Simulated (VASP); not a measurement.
# PbSe (Clausthalite) (Fm-3m) in VASP: further runs, part 3 of 3

VASP 6.6.1. Earlier steps stand in the parts before.

## 6. Surface energy, PBEsol

Contents of INCAR.step1:

```
SYSTEM = PbSe
PREC = Accurate
ENCUT = 310
EDIFF = 1E-6
ISMEAR = 0
SIGMA = 0.05
LREAL = .False.
LASPH = .True.
ALGO = Normal
NELM = 120
LWAVE = .False.
LCHARG = .False.
GGA = PS
KPAR = 8
```

Contents of KPOINTS.step1:

```
Automatic mesh
0
Gamma
  5 5 18
  0 0 0
```

Contents of POSCAR.step1:

```
PbSe
1.0
    4.3096683404      0.0000000000      0.0000000000
    0.0000000000      4.3096683404      0.0000000000
    2.1548341701      2.1548341701      3.0473957081
Pb Se
1 1
Direct
    0.0000000000      0.0000000000      0.0000000000
    0.5000000000      0.5000000000      0.0000000000
```

Contents of INCAR.step2:

```
SYSTEM = PbSe
PREC = Accurate
ENCUT = 310
EDIFF = 1E-6
ISMEAR = 0
SIGMA = 0.05
LREAL = .False.
LASPH = .True.
ALGO = Normal
NELM = 120
LWAVE = .False.
LCHARG = .False.
GGA = PS
KPAR = 8
LVHAR = .True.
LVACPOTAV = .True.
LDIPOL = .True.
IDIPOL = 3
DIPOL = 0.5 0.5 0.5
```

Contents of KPOINTS.step2:

```
Automatic mesh
0
Gamma
  5 5 1
  0 0 0
```

Contents of POSCAR.step2:

```
PbSe
1.0
    4.3096683404      0.0000000000      0.0000000000
    0.0000000000      4.3096683404      0.0000000000
    0.0000000000      0.0000000000     13.0947914145
Pb Se
3 3
Direct
    0.2500000000      0.2500000000      0.2672818443
    0.7500000000      0.7500000000      0.5000000000
    0.2500000000      0.2500000000      0.7327181557
    0.7500000000      0.7500000000      0.2672818443
    0.2500000000      0.2500000000      0.5000000000
    0.7500000000      0.7500000000      0.7327181557
```

Potentials or basis: VASP PAW PBE potentials, release 64 (Pb_d, Se).

Started as:

```
$ cat potpaw_PBE.64/Pb_d/POTCAR potpaw_PBE.64/Se/POTCAR > POTCAR
$ cp INCAR.step1 INCAR
$ cp KPOINTS.step1 KPOINTS
$ cp POSCAR.step1 POSCAR
$ mpirun -np 8 vasp_std > vasp.out
$ rm WAVECAR CHG
$ cp INCAR.step2 INCAR
$ cp KPOINTS.step2 KPOINTS
$ cp POSCAR.step2 POSCAR
$ mpirun -np 8 vasp_std > vasp.out
```

OUTCAR:

```text
SYSTEM = PbSe
   PREC = Accurate
   ENCUT = 310
   EDIFF = 1E-6
   ISMEAR = 0
   LREAL = .False.
   LASPH = .True.
   NELM = 120
   GGA = PS

 Found      6 irreducible k-points:

 Following reciprocal coordinates:
            Coordinates               Weight
  0.000000  0.000000  0.000000      1.000000
  0.200000  0.000000  0.000000      4.000000
  0.400000  0.000000  0.000000      4.000000
  0.200000  0.200000  0.000000      4.000000
  0.400000  0.200000  0.000000      8.000000
  0.400000  0.400000  0.000000      4.000000
   k-points           NKPTS =      6   k-points in BZ     NKDIM =      6   number of bands    NBANDS=     36
   number of dos      NEDOS =    301   number of ions     NIONS =      6
   total plane-waves  NPLWV =  62720
   dimension x,y,z NGX =    28 NGY =   28 NGZ =   80
   dimension x,y,z NGXF=    56 NGYF=   56 NGZF=  160
   ions per type =               3   3
   NGX,Y,Z   is equivalent  to a cutoff of  10.80, 10.80, 10.16 a.u.
   NGXF,Y,Z  is equivalent  to a cutoff of  21.60, 21.60, 20.31 a.u.
 SYSTEM =  PbSe
   PREC   = accura    normal or accurate (medium, high low for compatibility)
   ISTART =      0    job   : 0-new  1-cont  2-samecut
   ICHARG =      2    charge: 1-file 2-atom 10-const
   ISPIN  =      1    spin polarized calculation?
[... 77 lines left out ...]
 Fermi energy:         2.2425629205

 k-point     1 :       0.0000    0.0000    0.0000
  band No.  band energies     occupation
      1     -14.7849      2.00000
      2     -14.7691      2.00000
      3     -14.6830      2.00000
      4     -14.6830      2.00000
      5     -14.6826      2.00000
      6     -14.6826      2.00000
[... 223 lines left out ...]
     35       6.5579      0.00000
     36       6.8795      0.00000

------------------------ aborting loop because EDIFF is reached ----------------------------------------

  FORCE on cell =-STRESS in cart. coord.  units (eV):
  Direction    XX          YY          ZZ          XY          YZ          ZX
  --------------------------------------------------------------------------------------
  -------------------------------------------------------------------------------------
  Total       -1.7313716     -1.7313716     -3.2410832      0.0000000      0.0000000     -0.0000000
  in kB      -11.4055071    -11.4055071    -21.3508160      0.0000000      0.0000000     -0.0000000
  external PRESSURE =     -14.7206101 kB  Pullay stress =       0.0000000 kB

 VOLUME and BASIS-vectors are now :
 -----------------------------------------------------------------------------
  energy-cutoff  :      310.00
  volume of cell :      243.21
      direct lattice vectors                 reciprocal lattice vectors
     4.309668340  0.000000000  0.000000000     0.232036417  0.000000000  0.000000000
     0.000000000  4.309668340  0.000000000     0.000000000  0.232036417  0.000000000
     0.000000000  0.000000000 13.094791414     0.000000000  0.000000000  0.076366241

 POSITION                                       TOTAL-FORCE (eV/Angst)
 -----------------------------------------------------------------------------------
      1.07742      1.07742      3.50000         0.000000     -0.000000      0.336359
      3.23225      3.23225      6.54740        -0.000000      0.000000      0.000000
      1.07742      1.07742      9.59479        -0.000000      0.000000     -0.336359
      3.23225      3.23225      3.50000         0.000000      0.000000      0.084354
      1.07742      1.07742      6.54740         0.000000     -0.000000      0.000000
      3.23225      3.23225      9.59479         0.000000      0.000000     -0.084354
 -----------------------------------------------------------------------------------
    total drift:                                0.000000      0.000000     -0.000000

  FREE ENERGIE OF THE ION-ELECTRON SYSTEM (eV)
  ---------------------------------------------------
  free  energy   TOTEN  =       -26.0578476593 eV

  energy  without entropy=      -26.0578476593  energy(sigma->0) =      -26.05784766
```

OUTCAR.step1:

```text
SYSTEM = PbSe
   PREC = Accurate
   ENCUT = 310
   EDIFF = 1E-6
   ISMEAR = 0
   LREAL = .False.
   LASPH = .True.
[... 219 lines left out ...]
      0.00000      0.00000      0.00000         0.000000      0.000000      0.000000
      2.15483      2.15483      0.00000        -0.000000     -0.000000      0.000000
 -----------------------------------------------------------------------------------
    total drift:                                0.000000      0.000000     -0.000000

  FREE ENERGIE OF THE ION-ELECTRON SYSTEM (eV)
  ---------------------------------------------------
  free  energy   TOTEN  =        -8.9215280373 eV

  energy  without entropy=       -8.9215280373  energy(sigma->0) =       -8.92152804
```

Run time: 15 s. Hardware: 8 MPI ranks of AMD EPYC 9R45 (Zen 5), shared host; peak memory 0.24 GiB.

The run converged, but some of its settings lie outside the range that counts as converged, so its numbers aren't taken as properties of the slab.

What came out:

* Free energy: -26.0578 eV
* Largest force: 0.336 eV/Å
* Band gap on the k mesh: 0.87 eV, direct

Caveat: the PAW data sets were made with another functional, which shifts forces and pressure a little; spin-orbit coupling is left out, which as a rule narrows the gap of such compounds by several tenths of an eV.

## 7. Comparison with measurements

Step 2. Against the measured gap of PbSe, 0.15 eV (direct; 4.2 K; a printed reference work, monograph), the calculated 0.37 eV is off by +0.22 eV. 2 values of this kind are on record (0.15 to 0.28 eV); this one was drawn at random. The value is that of TB-mBJ on a finite k mesh, which can miss the band edges, without temperature or zero-point motion.
